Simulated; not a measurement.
**SnPt: elastic constants**

Aim: for SnPt, tighten the relaxation for response calculations and compute the elastic constants.

Method: DFT PBE, scalar-relativistic, plane waves, PAW.

1 further run of the same task is left out (set aside as unsound or not needed).

**The experiment to reproduce.**

A printed reference work, data compilation reports, for a bulk crystal of SnPt: lattice constant c 5.439 Å.

The runs below are set against these values where they give the same quantity.

## Step 1: The structure to begin with

The structure is hexagonal, space group P6_3/mmc (No. 194). Conventional cell: a = 4.185 Å, b = 4.185 Å, c = 5.510 Å, α = 90.00°, β = 90.00°, γ = 120.00°. Sn (site symmetry -6m2) is surrounded by 6 Pt at 2.78 Å. Pt (site symmetry -3m) has 2 Pt at 2.76 Å and 6 Sn at 2.78 Å as nearest neighbours.

Structure file:

```
CELL_PARAMETERS angstrom
4.18487 0.00000 0.00000
-2.09243 3.62420 0.00000
0.00000 0.00000 5.51013
ATOMIC_POSITIONS crystal
Sn 0.33333 0.66667 0.25000
Sn 0.66667 0.33333 0.75000
Pt 0.00000 0.00000 0.00000
Pt 0.00000 0.00000 0.50000
```

This cell was relaxed beforehand with the same method: volume 20.89 Å³/atom, gap on the mesh none (metal).

## Step 2: Relaxing to 0.001 eV/Å, with the smearing for a metal

The response runs start from a cell at rest, found with their own mesh and filling of the bands.

Input file input.yaml:

```yaml
crystal:
  lattice:
    - [4.1848680406, 0.0, 0.0]
    - [-2.0924340203, 3.6242020346, 0.0]
    - [0.0, 0.0, 5.5101335705]
  atoms:
    - { symbol: Sn, position: [0.3333333333, 0.6666666667, 0.25] }
    - { symbol: Sn, position: [0.6666666667, 0.3333333333, 0.75] }
    - { symbol: Pt, position: [0.0, 0.0, 0.0] }
    - { symbol: Pt, position: [0.0, 0.0, 0.5] }
basis:
  ecutwfc: 420
kpoints:
  mp_grid: { grid: [12, 12, 8] }
hamiltonian:
  xc: pbe
scf:
  occupations: { method: fermi_dirac, width: 0.15 }
output:
  forces: true
  stress: true
  eigenvalues: true
relax:
  adjacent_minimum: "off"
  f_tol: 0.001
  max_steps: 60
  cell: { stress_tol: 0.01 }
```

Started as:

```console
$ dft run input.yaml --threads 2 --pin off --max-ram 5120MiB --backend cpu --events-out ev --progress --plain --runs-dir out
```

Standard output:

```text
Warning: RAYON_NUM_THREADS=2 ignored (pool sized by the plan → 2); use --threads N
band count auto-derived: 40 (N_el = 64.0; filled up to band 32; 39 by the electrons, moments and atoms)
Engine: dft, aarch64-unknown-linux-gnu
Pseudopotentials: kind: paw
Pseudopotential: Sn, paw, valence charge 14, recommended cutoff 420 eV (normal), Sn.paw
Pseudopotential: Pt, paw, valence charge 18, recommended cutoff 420 eV (normal), Pt.paw
Functional definition: PBE
  parameter kappa = 0.804
  parameter beta = 0.06672455060314922
  exchange = pbe_x(kappa = kappa, mu = beta*pi^2/3)
  correlation = pbe_c(beta = beta)
Crystal: 4 atoms, lattice volume = 83.571 Å³
Basis set: ecut = 420 eV, 1621 PW (Γ), exchange–correlation on 60×60×80 points (8 copies of the dense FFT grid, shifted against one another)
Bands: 40, of which v1, the nominal top of the filled ones, is band 32 counted from 1 (31 counted from 0)
Symmetry: 24 space group operations
Space group: P63/mmc (ITA 194), of the structure as read, at distance tolerance 4.4e-5 Å
k-points: 95 of 1152
Non-local potential: Sn, projectors of the file, l = 0: 2, l = 1: 2, l = 2: 2, l = 3: 2
Non-local potential: Pt, projectors of the file, l = 0: 3, l = 1: 2, l = 2: 2, l = 3: 1
PAW form: soft (Blöchl's): semilocal exchange-correlation on the pseudo side does not see the compensation charge
PAW one-centre angular grid: Sn, 590 points (default); XC on 64 Gauss nodes
PAW one-centre angular grid: Pt, 590 points (default); XC on 64 Gauss nodes
Initial density: superposition of atomic densities (neutral atoms: chi_scale 0, normalization atom), corrected by the library's trained network
Initial wavefunctions: pseudopotential atomic-orbital guess
Functional: x = pbe(κ = 0.804, μ = 0.2195149727645171), c = pbe(β = 0.06672455060314922)
SCF iter   1: F=—  HF=-37096.773852 eV  |F-HF|=—  |Δ(HF+E_count)|=         —  Δρ=2.48e-3  dr2=2.15e-3  ethr=1.77e-3  ⟨swp⟩=6.8  Hψ=15394  notcnv=0  defer=10
preconditioner: auto → LDOS  [metal: Δε(μ)=0.067 eV  Ē_g=16.041 eV  σ=0.150 eV  W_gap=0.11  n_scr=22 (ndim 8)  ℏωp=28.1 eV  f_vac=0.014  D(μ)=1.56/eV (n_scr^D=8)  β→1.0]
SCF iter   2: F=—  HF=-37096.774740 eV  |F-HF|=—  |Δ(HF+E_count)|=   8.88e-4  Δρ=5.72e-4  dr2=3.16e-4  ethr=3.35e-6  ⟨swp⟩=2.7  Hψ=7542  notcnv=0  defer=8
SCF iter   3: F=—  HF=-37096.774648 eV  |F-HF|=—  |Δ(HF+E_count)|=   9.21e-5  Δρ=1.63e-4  dr2=2.26e-5  ethr=4.94e-7  ⟨swp⟩=2.0  Hψ=6573  notcnv=0  defer=8
SCF iter   4: F=—  HF=-37096.774649 eV  |F-HF|=—  |Δ(HF+E_count)|=   8.61e-7  Δρ=4.42e-5  dr2=1.28e-6  ethr=3.53e-8  ⟨swp⟩=2.1  Hψ=5103  notcnv=0  defer=8
iter 5 did not close the SCF: its close was put off for the readings that it lacked (scf_convergence_deferred on its scf_iter line)
SCF iter   5: F=-37096.774649 eV  HF=-37096.774649 eV  |F-HF|=1.85e-8  |Δ(HF+E_count)|=   3.10e-7  Δρ=6.57e-6  dr2=2.08e-8  ethr=1.99e-9  ⟨swp⟩=2.0  Hψ=6598  notcnv=0  defer=8
SCF iter   6: F=-37096.774649 eV  HF=-37096.774649 eV  |F-HF|=4.37e-11  |Δ(HF+E_count)|=   2.34e-8  Δρ=1.86e-6  dr2=1.67e-9  ethr=3.25e-11  ⟨swp⟩=4.2  Hψ=15104  notcnv=0
SCF 1 converged in 6 iterations: F = -37096.774649 eV  dr2 = 1.67e-9
relax step   1: F+E_penalty+E_count = -37096.77464879 eV  Δ(F+E_penalty+E_count) = +0.000e0 eV  max|allowed force component| = 3.383e-17 eV/Å  Δτ_max = 0.0000 Å  P = +0.165 GPa  Ω = 83.571 Å³  (6 SCF iters, dr2 threshold 1.00e-7 eV, accepted)
Crystal: 4 atoms, lattice volume = 83.861 Å³
Basis set: ecut = 420 eV, 1633 PW (Γ), exchange–correlation on 60×60×80 points (8 copies of the dense FFT grid, shifted against one another)
Initial density: handed on by an earlier stage of this run
Initial wavefunctions: those handed on with the density
iter 1 solved again at ethr=1.50e-7 eV; its pass at ethr=3.10e-3 eV (dr2=9.60e-5 eV) is discarded
SCF iter   1: F=—  HF=-37096.774355 eV  |F-HF|=—  |Δ(HF+E_count)|=         —  Δρ=3.51e-4  dr2=9.15e-5  ethr=1.50e-7  ⟨swp⟩=3.0  Hψ=17877  notcnv=0
preconditioner: auto → LDOS  [metal: Δε(μ)=0.065 eV  Ē_g=16.017 eV  σ=0.150 eV  W_gap=0.11  n_scr=22 (ndim 8)  ℏωp=28.1 eV  f_vac=0.015  D(μ)=1.58/eV (n_scr^D=8)  β→1.0]
SCF iter   2: F=—  HF=-37096.774349 eV  |F-HF|=—  |Δ(HF+E_count)|=   6.21e-6  Δρ=2.13e-4  dr2=4.52e-5  ethr=1.43e-7  ⟨swp⟩=2.1  Hψ=5939  notcnv=0
SCF iter   3: F=—  HF=-37096.774339 eV  |F-HF|=—  |Δ(HF+E_count)|=   9.93e-6  Δρ=3.55e-5  dr2=1.08e-6  ethr=7.07e-8  ⟨swp⟩=2.0  Hψ=5168  notcnv=0
SCF iter   4: F=-37096.774339 eV  HF=-37096.774339 eV  |F-HF|=1.23e-9  |Δ(HF+E_count)|=   1.91e-7  Δρ=5.02e-6  dr2=1.52e-8  ethr=3.89e-10  ⟨swp⟩=5.5  Hψ=14553  notcnv=0
SCF 2 converged in 4 iterations: F = -37096.774339 eV  dr2 = 1.52e-8
relax step   2: F+E_penalty+E_count = -37096.77433880 eV  Δ(F+E_penalty+E_count) = +3.100e-4 eV  max|allowed force component| = 1.156e-17 eV/Å  Δτ_max = 0.0000 Å  P = -0.310 GPa  Ω = 83.861 Å³  energy of the carried Pulay correction = -1.470e-4 eV  (4 SCF iters, dr2 threshold 2.49e-7 eV, rejected (line search))
Crystal: 4 atoms, lattice volume = 83.670 Å³
iter 1 solved again at ethr=6.87e-8 eV; its pass at ethr=3.10e-3 eV (dr2=4.40e-5 eV) is discarded
SCF iter   1: F=—  HF=-37096.774697 eV  |F-HF|=—  |Δ(HF+E_count)|=         —  Δρ=2.21e-4  dr2=4.05e-5  ethr=6.87e-8  ⟨swp⟩=3.0  Hψ=17716  notcnv=0
preconditioner: auto → LDOS  [metal: Δε(μ)=0.066 eV  Ē_g=16.033 eV  σ=0.150 eV  W_gap=0.11  n_scr=22 (ndim 8)  ℏωp=28.1 eV  f_vac=0.013  D(μ)=1.58/eV (n_scr^D=8)  β→1.0]
SCF iter   2: F=—  HF=-37096.774703 eV  |F-HF|=—  |Δ(HF+E_count)|=   5.93e-6  Δρ=1.44e-4  dr2=2.08e-5  ethr=6.33e-8  ⟨swp⟩=2.1  Hψ=5609  notcnv=0
SCF iter   3: F=—  HF=-37096.774695 eV  |F-HF|=—  |Δ(HF+E_count)|=   8.32e-6  Δρ=2.13e-5  dr2=3.95e-7  ethr=3.26e-8  ⟨swp⟩=2.0  Hψ=5569  notcnv=0
SCF iter   4: F=—  HF=-37096.774696 eV  |F-HF|=—  |Δ(HF+E_count)|=   1.12e-6  Δρ=2.95e-6  dr2=5.19e-9  ethr=6.17e-10  ⟨swp⟩=2.1  Hψ=5947  notcnv=0
SCF iter   5: F=—  HF=-37096.774696 eV  |F-HF|=—  |Δ(HF+E_count)|=   1.84e-9  Δρ=8.34e-7  dr2=4.51e-10  ethr=8.11e-12  ⟨swp⟩=2.0  Hψ=6127  notcnv=0
SCF iter   6: F=—  HF=-37096.774696 eV  |F-HF|=—  |Δ(HF+E_count)|=  5.82e-11  Δρ=1.46e-7  dr2=1.48e-11  ethr=1.00e-12  ⟨swp⟩=2.0  Hψ=5935  notcnv=0
SCF iter   7: F=-37096.774696 eV  HF=-37096.774696 eV  |F-HF|=0.00e0  |Δ(HF+E_count)|=  7.28e-12  Δρ=3.54e-8  dr2=6.81e-13  ethr=1.00e-12  ⟨swp⟩=5.1  Hψ=14787  notcnv=0
SCF 3 converged in 7 iterations: F = -37096.774696 eV  dr2 = 6.81e-13
relax step   3: F+E_penalty+E_count = -37096.77469580 eV  Δ(F+E_penalty+E_count) = -4.701e-5 eV  max|allowed force component| = 1.156e-17 eV/Å  Δτ_max = 0.0000 Å  P = -0.002 GPa  Ω = 83.670 Å³  energy of the carried Pulay correction = -5.020e-5 eV  (7 SCF iters, accepted)
Initial wavefunctions: pseudopotential atomic-orbital guess (no wavefunctions were taken with the density)
iter 1 solved again at ethr=3.80e-8 eV; its pass at ethr=3.10e-3 eV (dr2=2.43e-5 eV) is discarded
SCF iter   1: F=—  HF=-37096.774738 eV  |F-HF|=—  |Δ(HF+E_count)|=         —  Δρ=2.05e-5  dr2=8.22e-9  ethr=3.80e-8  ⟨swp⟩=4.7  Hψ=26945  notcnv=0
SCF iter   2: F=—  HF=-37096.774741 eV  |F-HF|=—  |Δ(HF+E_count)|=   3.11e-6  Δρ=7.89e-7  dr2=3.65e-10  ethr=1.28e-11  ⟨swp⟩=2.6  Hψ=7119  notcnv=0
SCF iter   3: F=—  HF=-37096.774741 eV  |F-HF|=—  |Δ(HF+E_count)|=  5.09e-11  Δρ=5.16e-7  dr2=2.08e-10  ethr=1.00e-12  ⟨swp⟩=2.0  Hψ=6849  notcnv=0
SCF iter   4: F=—  HF=-37096.774741 eV  |F-HF|=—  |Δ(HF+E_count)|=  6.55e-11  Δρ=2.17e-7  dr2=3.34e-11  ethr=1.00e-12  ⟨swp⟩=1.0  Hψ=3800  notcnv=0
SCF iter   5: F=—  HF=-37096.774741 eV  |F-HF|=—  |Δ(HF+E_count)|=  7.28e-12  Δρ=4.95e-8  dr2=1.82e-12  ethr=1.00e-12  ⟨swp⟩=1.0  Hψ=3800  notcnv=0
SCF iter   6: F=-37096.774741 eV  HF=-37096.774741 eV  |F-HF|=7.28e-12  |Δ(HF+E_count)|=  2.18e-11  Δρ=4.23e-9  dr2=9.56e-15  ethr=1.00e-12  ⟨swp⟩=5.2  Hψ=14604  notcnv=0
SCF 4 converged in 6 iterations: F = -37096.774741 eV  dr2 = 9.56e-15
relax step   4: F+E_penalty+E_count = -37096.77474082 eV  Δ(F+E_penalty+E_count) = -4.502e-5 eV  max|allowed force component| = 1.619e-17 eV/Å  Δτ_max = 0.0000 Å  P = -0.002 GPa  Ω = 83.670 Å³  stress off target by 3.15e-3 GPa  SCF on the basis re-selected at this cell (its energy is not comparable with the rows above)  (6 SCF iters)
basis re-selected at this cell: Δ(F+E_penalty+E_count) = -4.502e-5 eV, ΔP = -0.000 GPa vs the last step (what re-selecting the basis moved, of the pressure what is left beyond the Pulay correction that the steps carried, after the strain that the cell walked since its last selection, with what the two solves' SCF thresholds leave and, on support functions, any second-order correction that the steps lacked; it is no measure of the basis error at this ecutwfc). This SCF's stress stands 3.15e-3 GPa from its target on what of the cell is left free (relax.cell.stress_tol is 1.00e-2 GPa) and its largest allowed force component is 1.62e-17 eV/Å (relax.f_tol is 1.00e-3 eV/Å): within both
SCF converged after 6 iterations
Free energy (F): -37096.774741 eV
Harris-Foulkes:  -37096.774741 eV  (|F-HF|=7.28e-12)
Internal energy: -37096.657617 eV  (E = F + TS)
E sigma→0 (E₀):  -37096.716179 eV
Entropy (-TS):   -0.117124 eV (-29.281 meV/atom)
Fermi energy:    15.349732 eV
--- Per-component energies (eV) ---
  E_band       = -588.767028
  E_kinetic    = 1652.669246
  E_local      = -5653.465237  (includes V_loc(G=0)·N_el)
  E_nonlocal   = 335.740475
  E_hartree    = 2586.594674
  E_xc         = -1288.544869
  E_vxc        = -798.192841  (∫ρ·V_xc dr)
  E_paw        = -27187.419135  (= ΣΔE_a)
  E_vpaw       = -1298.708407  (= ΣTr[D̂ρ^β])
  E_aug_tail   = 0.000377  (compensation charges beyond the density's cutoff)
  E_ewald      = -7542.233149
  E_smearing   = -0.117124  (= −TS)
  E_closure    = 0.000000  (closes the sum)
  Σ components = -37096.774741   (vs F -37096.774741, Δ=0.00e0)
--- Forces (eV/Å), atoms counted from 1 ---
  atom   1  Sn    -0.00000000     0.00000000     0.00000000
  atom   2  Sn     0.00000000    -0.00000000    -0.00000000
  atom   3  Pt    -0.00000000    -0.00000000    -0.00000000
  atom   4  Pt    -0.00000000     0.00000000     0.00000000
  max |Σ_I F_I| component: 2.95e-29 eV/Å
--- Stress (GPa, compression-positive) ---
       -0.001925       0.000000       0.000000
        0.000000      -0.001925      -0.000000
        0.000000      -0.000000      -0.003153
  P = ⅓ Tr σ = -0.0023 GPa (-0.023 kbar)
--- Band table (eV; the first three rows and the last of 95) ---
  k-point 0: bands = ["-83.1609", "-83.1486", "-37.6129", "-37.3744", "-37.3744", "-37.3489", "-37.3489", "-37.3457", "-6.1864", "-6.1864", "-6.1421", "-6.1355", "-6.1355", "-6.1269", "-6.1222", "-6.1222", "-6.1067", "-6.1067", "4.3768", "9.0573", "9.5158", "9.9744", "10.2830", "10.2830", "11.4159", "11.4159", "12.2855", "12.2855", "13.5259", "13.5259", "16.5223", "17.0697", "17.0697", "19.0900", "20.0126", "20.3761", "20.3761", "20.6443", "21.9654", "21.9654"]
  k-point 1: bands = ["-83.1604", "-83.1491", "-37.6029", "-37.3734", "-37.3734", "-37.3560", "-37.3498", "-37.3498", "-6.1842", "-6.1842", "-6.1414", "-6.1367", "-6.1367", "-6.1273", "-6.1219", "-6.1219", "-6.1081", "-6.1081", "4.4651", "8.2388", "10.0850", "10.3385", "10.3474", "10.3474", "11.4655", "11.4655", "12.2027", "12.2027", "13.3558", "13.3558", "16.2405", "17.3014", "17.3014", "19.3503", "19.3658", "20.3231", "20.3231", "21.0508", "21.9899", "21.9899"]
  k-point 2: bands = ["-83.1591", "-83.1504", "-37.5743", "-37.3853", "-37.3707", "-37.3707", "-37.3526", "-37.3526", "-6.1777", "-6.1777", "-6.1405", "-6.1405", "-6.1395", "-6.1287", "-6.1213", "-6.1213", "-6.1116", "-6.1116", "4.7270", "7.2993", "10.4036", "10.5362", "10.5362", "11.2003", "11.6116", "11.6116", "11.9655", "11.9655", "12.9682", "12.9682", "15.7476", "17.8697", "17.8697", "18.3336", "19.9457", "20.1445", "20.1445", "21.4667", "22.0644", "22.0644"]
  k-point 94: bands = ["-83.1547", "-83.1547", "-37.4801", "-37.4801", "-37.3631", "-37.3631", "-37.3627", "-37.3627", "-6.1638", "-6.1638", "-6.1517", "-6.1517", "-6.1188", "-6.1188", "-6.1174", "-6.1174", "-6.1060", "-6.1060", "7.5252", "7.5252", "10.4426", "10.4426", "10.5496", "10.5496", "11.5282", "11.5282", "12.1439", "12.1439", "12.2884", "12.2884", "13.9190", "13.9190", "14.3424", "14.3424", "21.4567", "21.4567", "22.5250", "22.5250", "23.1381", "23.1381"]
--- Relaxed structure (3 steps of the walk, 2 accepted, 1 SCFs on fresh bases) ---
  F+E_penalty+E_count = -37096.77474082 eV   max|allowed force component| = 1.619e-17 eV/Å   (the final SCF, on the basis selected at the relaxed cell)
  cell:  # Å, volume = 83.6695 Å³
    - [4.184813890467161, 0.0, -9.21536440785059e-20]
    - [-2.0924069452335803, 3.624155139254551, 4.607682203925338e-20]
    - [-1.213368935311157e-19, 6.47270647479632e-34, 5.516762302344108]
  atoms:
    - { symbol: Sn, position: [0.33333333333333326, 0.6666666666666665, 0.24999999999999997] }
    - { symbol: Sn, position: [0.6666666666666665, 0.33333333333333326, 0.7499999999999999] }
    - { symbol: Pt, position: [-1.473229002027547e-33, -1.7298437406341695e-38, 3.9822194751910973e-38] }
    - { symbol: Pt, position: [-1.4715308481333724e-33, -1.729843740635656e-38, 0.49999999999999994] }
```

It took 32 s on 2 threads of an Arm CPU, shared host; peak memory 0.53 GiB.

Relaxation path:

| step | energy from step 1 (eV/cell) | largest force component (eV/Å) | pressure (GPa) | volume (Å³) |
| --- | --- | --- | --- | --- |
| 1 | 0.0000 | 0.0000 | 0.17 | 83.57 |
| 2 | 0.0003 | 0.0000 | -0.31 | 83.86 |
| 3 | 0.0000 | 0.0000 | 0.00 | 83.67 |
| 4 | -0.0001 | 0.0000 | 0.00 | 83.67 |

Step 1 is the start. Step 4 repeats the geometry before it on a plane-wave basis chosen anew for that cell, so its energy need not be comparable with the rows above. Step 2 was tried and not accepted.

|  | before | after | change |
| --- | --- | --- | --- |
| a (Å) | 4.185 | 4.185 | 0.0 % |
| b (Å) | 4.185 | 4.185 | 0.0 % |
| c (Å) | 5.510 | 5.517 | +0.1 % |
| volume (Å³/atom) | 20.89 | 20.92 | +0.1 % |
| shortest distance (Å) | 2.755 | 2.758 | +0.1 % |
| space group (0.01 Å) | P6_3/mmc | P6_3/mmc | same |

The run keeps the 24 symmetry operations of the start, so it could not have lowered the symmetry.

(Continued in part 2 of 2.)
